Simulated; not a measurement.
# NO2 radical: basis-set convergence

Aim: see how fast density functionals and correlated methods converge with the basis set for NO2 radical.

The runs use an electronic-structure code, Gaussian basis; one geometry, several basis sets.

Levels to be run: PBE0-D4/def2-SVP; ωB97M-V/def2-SVP; PBE0-D4/def2-QZVPP; ωB97M-V/def2-QZVPP; CCSD(T)/cc-pV(D+d)Z; CCSD(T)/cc-pV(T+d)Z; CCSD(T)/cc-pV(Q+d)Z; the functionals' def2-TZVPP values are taken from earlier runs.

## Step 1: Structure used throughout

An earlier PBE0-D4 in a triple-zeta def2 set relaxation fixed the geometry.

3 atoms, charge 0, spin multiplicity 2.

Atoms are counted from 1 here; the program's logs count them from 0.

Bond lengths: N1–O2 1.183 Å, N1–O3 1.183 Å. Angles: O2–N1–O3 134.8°.

As a file:

```csv
atom,x (Å),y (Å),z (Å)
N1,0.0000,0.0000,0.3169
O2,0.0000,1.0919,-0.1377
O3,0.0000,-1.0919,-0.1377
```

## Step 2: PBE0-D4 in def2-SVP

File in.yaml:

```yaml
crystal:
  periodic: [false, false, false]
  atoms:
    - {symbol: N, position_ang: [-0.000000, -0.000000, 0.316895]}
    - {symbol: O, position_ang: [0.000000, 1.091864, -0.137681]}
    - {symbol: O, position_ang: [-0.000000, -1.091864, -0.137681]}
basis:
  gaussian: {orbitals: def2-SVP}
magnetization: {spin_polarized: true, initial_magnetization: 1}
hamiltonian: {xc: pbe0, dispersion: d4}
output: {orbitals: {seedname: orbitals}}
```

Run with:

```sh
dft run in.yaml --threads 2 --pin off --events-out ev --progress --plain --max-ram 32768MiB --backend cpu
```

Further steps of the session: ωB97M-V in def2-SVP; PBE0-D4 in def2-QZVPP; ωB97M-V in def2-QZVPP; CCSD(T) in cc-pV(D+d)Z; CCSD(T) in cc-pV(T+d)Z; CCSD(T) in cc-pV(Q+d)Z.

**Question.** What will the summary of the whole plan be? Wanted: MP2 correlation recovered, cc-pV(D+d)Z; MP2 correlation recovered, cc-pV(T+d)Z; MP2 correlation recovered, cc-pV(Q+d)Z; CCSD(T) limit from def2 sets; PBE0-D4: double and triple zeta above quadruple; ωB97M-V: double and triple zeta above quadruple.

**Answer**, as computed:

```
                                                                 quantity          value
                                   MP2 correlation recovered, cc-pV(D+d)Z         71.5 %
                                   MP2 correlation recovered, cc-pV(T+d)Z         88.8 %
                                   MP2 correlation recovered, cc-pV(Q+d)Z         95.3 %
CCSD(T) limit from def2 sets (earlier runs) less the limit of this series         30 meV
                          PBE0-D4: double and triple zeta above quadruple  6.95, 0.28 eV
                          ωB97M-V: double and triple zeta above quadruple  7.12, 0.26 eV
```

In words: For PBE0-D4 the step from double to triple zeta gains 6.68 eV and the next only 0.28 eV. Correlation climbs from 72 % (cc-pV(D+d)Z) to 95 % (cc-pV(Q+d)Z) of the limit; Hartree-Fock is 0.131 eV from its own by then. A limit from the def2 sets, made apart, differs by 30 meV, a least measure of the doubt on such a limit. Total energies overstate the basis error of differences, where much of it tends to cancel.

**Sources of the measured values.**

Nitrogen dioxide is a bent molecule. In the gas phase, a compiled structure gives an N–O bond length of 1.188 ± 0.005 Å and an O–N–O angle of 134.10 ± 0.25° [4].

Its compiled enthalpy of formation from the elements, for the ideal gas at 0 K, is 8.59 ± 0.2 kcal/mol [1]. At 298 K, reference works give 34.23 ± 0.5 kJ/mol [2] and 7.93 kcal/mol [3]. The second of these is about 33 kJ/mol, so the two differ by roughly 1 kJ/mol, more than the uncertainty attached to the first. The molar heat capacity of the gas at constant volume is listed as 6.9 cal/(mol K) at room temperature [8].

The first adiabatic ionisation energy is 9.586 ± 0.002 eV [6] and the electron affinity 2.273 eV [7], both compiled values. The gas-phase proton affinity is tabulated as 591.0 kJ/mol [5]. For the oxygen 1s level, a compilation of gas-phase photoelectron data gives a binding energy of 541.3 eV [11].

The permanent electric dipole moment is listed as 0.316 × 10⁻¹⁸ esu cm, and the mean polarisability volume as 30.2 × 10⁻²⁵ cm³ [9].

In the near infrared, the ν₁+3ν₃ combination band of the main isotopologue, ¹⁶O¹⁴N¹⁶O, is centred at 5984.7 cm⁻¹, a value quoted from earlier work [10]. The same band of ¹⁸O¹⁴N¹⁸O was first observed at 5854 cm⁻¹, with a Fourier-transform spectrometer coupled to an optical cavity that lengthens the absorption path [10]. That measurement was made at room temperature on a gas mixture at a total pressure of 8.2 mbar, prepared by oxygen exchange between NO₂ and H₂¹⁸O [10]. Replacing both oxygen atoms thus lowers the band centre by about 131 cm⁻¹. Because of anharmonicity, both centres lie below the corresponding sums of harmonic wavenumbers.

Sources

[1] a printed reference work, on enthalpies of formation of small gas molecules
[2] a printed reference work, on thermodynamic properties of minerals and nitrogen compounds
[3] a printed reference work, on thermochemical properties of nickel, niobium and nitrogen compounds
[4] a printed reference work, on bond lengths and angles of inorganic molecules
[5] a printed reference work, on gas-phase proton affinities and ionisation energies
[6] a printed reference work, on ionisation energies of gas-phase atoms and small molecules
[7] a printed reference work, on electron affinities and ionization of atoms and molecules
[8] a printed reference work, on kinetic theory and specific heats of gases
[9] a printed reference work, on physical properties of adsorbate gases and vapors
[10] "Experimental observation of the ν1+3ν3 combination bands of 16O14N18O and 18O14N18O in the near infrared spectral region" (2024, doi:10.1016/j.heliyon.2024.e24853)
[11] a printed reference work, on core-level binding energies from photoelectron spectroscopy

Timing: 9 of the runs behind this (inputs of 3 atoms) took 0.86 to 13 s of wall time each (median 3.1 s), on 2 threads of AMD EPYC 7R13, plus one NVIDIA H100 GPU for one of the runs. Of these: PBE0-D4/def2-SVP single point, 0.86 s on 2 threads; CCSD(T)/cc-pV(D+d)Z single point, 1.7 s on 2 threads; wB97M-V/def2-SVP single point, 1.8 s on 2 threads; wB97M-V/def2-TZVPP single point, 3.6 s on 2 threads; wB97M-V/def2-QZVPP single point, 5.5 s on 2 threads; CCSD(T)/cc-pV(Q+d)Z single point, 13 s on one NVIDIA H100 GPU, with 2 threads. The times give a sense of scale, and aren't a controlled comparison. The hosts and some GPUs were shared, so the times are rough. The program was a development build.
